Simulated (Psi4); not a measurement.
# HBr (hydrogen bromide): CCSD(T)/def2-TZVP (sweep point 8)

What is the vertical ionisation energy of HBr (hydrogen bromide) at CCSD(T)/def2-TZVP (sweep point 8)? 

Program for the calculation: Psi4 1.11.

**What is known from experiment.**

Compiled equilibrium bond lengths of gaseous HBr are 0.1414 nm from spectroscopy [12] and 1.4145 Å from microwave spectroscopy [14]; a bond length of 1.41 Å is also tabulated [13]. Rotational constants were obtained from infrared line positions of the gas in an absorption cell, with a grating spectrometer that fully separated the lines of the two bromine isotopes [8]. For H⁷⁹Br, B₀ is 8.3516 ± 0.0001 cm⁻¹ and B₁ is 8.1190 ± 0.0001 cm⁻¹; for H⁸¹Br they are 8.3490 ± 0.0002 and 8.1165 ± 0.0002 cm⁻¹ [8]. The derived equilibrium constant of H⁷⁹Br, Bₑ = 8.4678 ± 0.0001 cm⁻¹ [8], is the one that corresponds to a calculated minimum-energy geometry. A compiled B of 8.46 cm⁻¹ [7] lies close to this equilibrium constant and well above B₀. The same infrared study places the fundamental of H⁷⁹Br at 2558.939 ± 0.001 cm⁻¹, and the first overtone at 5027.378 cm⁻¹ for H⁷⁹Br and 5026.636 cm⁻¹ for H⁸¹Br [8]. It also quotes a third overtone of H⁷⁹Br at 9694.495 cm⁻¹ from earlier photographic work [8]. Anharmonic analysis of the band centres gives a harmonic frequency ωₑ of 2649.855 cm⁻¹ for H⁷⁹Br [8]. Anharmonicity thus lowers the fundamental by about 91 cm⁻¹, and a harmonic calculation belongs beside ωₑ. Of the compiled stretching frequencies, 2558 cm⁻¹ for the vapour [18] matches the fundamental and 2650 cm⁻¹ [12] the harmonic value.

The compiled dissociation energies are 87.5 kcal/mol at 298 K [1], 87 kcal/mol [3] and 362 kJ/mol [2], which agree to within about 4 kJ/mol. A static well depth computed without spin-orbit coupling lies higher than the dissociation energy at absolute zero for two reasons: the zero-point energy of the molecule takes away about 16 kJ/mol, and the spin-orbit stabilisation of the free bromine atom about 15 kJ/mol more. At 298 K, thermal enthalpy restores about 4 kJ/mol. The enthalpy of formation of the gas from the elements is compiled as −36.2 kJ/mol [4, 5] and as −8.66 kcal/mol [6], the same value in different units; at 298 K the reference state of bromine is the liquid, so a calculation that starts from gaseous Br₂ must also include its vaporisation. The permanent dipole moment is compiled as 2.74 × 10⁻³⁰ C m [9], 0.82 D [10] and 0.827 D [11], which agree to about one per cent. Mean polarisability volumes are 3.49 Å³ from molar refraction [16], 3.58 × 10⁻²⁴ cm³ in an older compilation [15] and 3.61 × 10⁻²⁴ cm³ [17]; 1 Å³ equals 10⁻²⁴ cm³, so these values span 0.12 Å³. For the deuterated molecule DBr, the magnitude of the ⁷⁹Br nuclear quadrupole coupling is compiled as 533 MHz [19]. Comparison with a computed electric field gradient also requires the quadrupole moment of the ⁷⁹Br nucleus.

Sources

[1] a printed reference work, on bond dissociation energies of gaseous molecules
[2] a printed reference work, on chemical bonds, bond energies and intermolecular forces
[3] a printed reference work, on electronegativity, bond polarity and oxidation numbers
[4] a printed reference work, on thermochemical and physical properties of inorganic compounds
[5] a printed reference work, on standard thermodynamic data of elements and compounds
[6] a printed reference work, on heats and free energies of formation of compounds
[7] a printed reference work, on rotational energy levels and spectroscopy of linear molecules
[8] "Infrared Spectrum of Hydrobromic Aid" (1960, doi:10.6028/jres.064A.039)
[9] a printed reference work, on preparation and properties of halogens and hydrogen halides
[10] a printed reference work, on bond lengths and dipole moments of small molecules
[11] a printed reference work, on permittivity and dipole moments of gases
[12] a printed reference work, on molecular spectroscopy data for small molecules
[13] a printed reference work, on bond energies and bond lengths of simple molecules
[14] a printed reference work, on bond lengths and angles of gas-phase inorganic molecules
[15] a printed reference work, on heats of formation and intermolecular forces of molecules
[16] a printed reference work, on dipole moments and polarizabilities of small molecules
[17] a printed reference work, on molecular dipole moments, polarizabilities and electron affinities
[18] a printed reference work, on XH stretching frequencies of simple hydrides
[19] a printed reference work, on nuclear quadrupole coupling in diatomic halides

The runs below aren't set against these values.

**1. The molecule**

HBr has 2 atoms, charge 0, and is taken as a singlet. SMILES: `Br`. Geometry: relaxed at PBE0-D4/def2-TZVP.

Bond lengths: Br1–H2 1.420 Å.

**2. A single-point energy at CCSD(T)/def2-TZVP (sweep point 8)**

Contents of brh.dat:

```
memory 1600 mb

molecule system {
  0 1
  Br    -0.603220     0.217960    -0.305050
  H      0.603220    -0.217960     0.305050
  units angstrom
  symmetry c1
}

set basis def2-TZVP
set puream true
set scf_type pk
set num_frozen_docc 9

e_tot = energy("ccsd(t)")
```

Started as:

```sh
psi4 brh.dat brh.out -n 1
```

brh.out, shortened:

```text
[...]
  Running in c1 symmetry.
[...]
  Nuclear repulsion =   13.038750007487819
[...]
  Multiplicity = 1
[...]
  Nalpha       = 18
  Nbeta        = 18
[...]
    Number of basis functions: 54
[...]
   @RHF iter   1: -2572.77370189063186   -1.59570e+00   2.22726e-02 DIIS/ADIIS
[...]
   @RHF iter  10: -2573.00079856278307    1.36424e-12   1.51955e-09 DIIS
[...]
    Orbital Energies [Eh]
    ---------------------
    Doubly Occupied:
       1A   -490.032218     2A    -65.175034     3A    -58.530196
       4A    -58.528851     5A    -58.528851     6A     -9.848978
       7A     -7.461235     8A     -7.454278     9A     -7.454278
      10A     -3.204074    11A     -3.200076    12A     -3.200076
      13A     -3.191764    14A     -3.191764    15A     -1.032071
      16A     -0.581289    17A     -0.433845    18A     -0.433845
[...]
  @RHF Final Energy: -2573.00079856278307
   => Energetics <=
    Nuclear Repulsion Energy =             13.0387500074878186
    One-Electron Energy =               -3609.1136542118656507
    Two-Electron Energy =                1023.0741056415946559
    Total Energy =                      -2573.0007985627830749
[...]
 Multipole Moments:
 ------------------------------------------------------------------------------------
     Multipole            Electronic (a.u.)      Nuclear  (a.u.)        Total (a.u.)
 ------------------------------------------------------------------------------------
 L = 1.  Multiply by 2.5417464519 to convert [e a0] to [Debye]
 Dipole X            :         -0.0000000            0.0000000           -0.0000000
 Dipole Y            :          0.0000000           -0.0000000            0.0000000
 Dipole Z            :         -1.0667571            1.4657917            0.3990346
 Magnitude           :                                                    0.3990346
[...]
      * MP2 total energy                      = -2573.284792810281942
[...]
      * CCSD total energy                     = -2573.295321932604566
[...]
      * CCSD(T) total energy                  = -2573.303903238377643
[...]
```

It took 6.9 s on 1 thread of Intel Xeon at 2.70GHz, shared host; peak memory 0.25 GiB.

**3. The doublet cation**

Contents of calc.dat:

```
memory 1.6 GB

molecule geom {
  1 2
  Br    -0.603220     0.217960    -0.305050
  H      0.603220    -0.217960     0.305050
  units angstrom
  symmetry c1
}

set basis def2-TZVP
set reference uhf
set puream true
set scf_type pk
set num_frozen_docc 9
set maxiter 100

E, wfn = energy('ccsd(t)', return_wfn=True)
```

Started as:

```sh
psi4 calc.dat calc.out -n 1
```

calc.out, shortened:

```text
[...]
  Running in c1 symmetry.
[...]
  Nuclear repulsion =   13.038750007487819
[...]
  Multiplicity = 2
[...]
  Nalpha       = 18
  Nbeta        = 17
[...]
    Number of basis functions: 54
[...]
   @UHF iter   1: -2572.45816634541279   -1.28017e+00   1.99859e-02 ADIIS/DIIS
[...]
   @UHF iter  12: -2572.60866822524304   -8.18545e-12   7.24700e-09 DIIS
[...]
   @S^2 Observed:                7.601522998E-01
[...]
    Orbital Energies [Eh]
    ---------------------
    Alpha Occupied:
       1A   -490.431635     2A    -65.570992     3A    -58.931364
       4A    -58.924543     5A    -58.923125     6A    -10.246538
       7A     -7.868784     8A     -7.850604     9A     -7.843422
      10A     -3.603341    11A     -3.601268    12A     -3.592658
      13A     -3.583557    14A     -3.582885    15A     -1.428667
      16A     -0.922579    17A     -0.857289    18A     -0.786169
    Alpha Virtual:
      19A     -0.156759    20A      0.020642    21A      0.084470
      22A      0.100185    23A      0.111457    24A      0.112645
      25A      0.126624    26A      0.129750    27A      0.131435
[...]
  @UHF Final Energy: -2572.60866822524304
   => Energetics <=
    Nuclear Repulsion Energy =             13.0387500074878186
    One-Electron Energy =               -3595.2963995786712985
    Two-Electron Energy =                1009.6489813459401148
    Total Energy =                      -2572.6086682252430364
  UHF NO Occupations:
  HONO-2 :   16  A 1.9994171
  HONO-1 :   17  A 1.9958632
[...]
 Multipole Moments:
 ------------------------------------------------------------------------------------
     Multipole            Electronic (a.u.)      Nuclear  (a.u.)        Total (a.u.)
 ------------------------------------------------------------------------------------
 L = 1.  Multiply by 2.5417464519 to convert [e a0] to [Debye]
 Dipole X            :          0.0000000            0.0000000            0.0000000
 Dipole Y            :          0.0000000           -0.0000000            0.0000000
 Dipole Z            :         -0.8450485            1.4657917            0.6207432
 Magnitude           :                                                    0.6207432
[...]
      * MP2 total energy                      = -2572.855148463839214
[...]
      * CCSD total energy                     = -2572.869635658245898
[...]
      * CCSD(T) total energy                     = -2572.876462052036914
[...]
```

Run time: 13 s. Hardware: 1 thread of Intel Xeon at 2.70GHz, shared host; peak memory 0.25 GiB.

**4. Results**

Level: CCSD(T)/def2-TZVP (sweep point 8), 9 core orbitals frozen.

| quantity | value |
| --- | --- |
| singlet HBr: total energy | -2573.30390 Eh |
| singlet HBr: HOMO energy (Hartree–Fock orbitals) | -11.81 eV |
| singlet HBr: LUMO energy (Hartree–Fock orbitals) | 3.04 eV |
| singlet HBr: HOMO–LUMO gap (Hartree–Fock orbitals) | 14.84 eV |
| singlet HBr: correlation energy (9 core orbitals frozen) | -303.1 mEh |
| singlet HBr: (T) correction | -8.58 mEh |
| singlet HBr: T1 diagnostic | 0.005 |
| doublet cation: total energy | -2572.87646 Eh |
| doublet cation: HOMO energy (Hartree–Fock orbitals) (highest over α and β) | -20.78 eV |
| doublet cation: LUMO energy (Hartree–Fock orbitals) (lowest over α and β) | -9.68 eV |
| doublet cation: correlation energy (9 core orbitals frozen) | -267.8 mEh |
| doublet cation: (T) correction | -6.83 mEh |
| doublet cation: ⟨S²⟩ of the reference determinant | 0.760 |
| doublet cation: T1 diagnostic | 0.009 |
| vertical ionisation energy (to the doublet cation) | 11.631 eV |

**Reading.** The vertical ionisation energy comes to 11.63 eV (268 kcal/mol). The triples (singlet HBr) make up 2.8 % of the correlation energy. The triples (doublet cation) make up 2.5 % of the correlation energy.
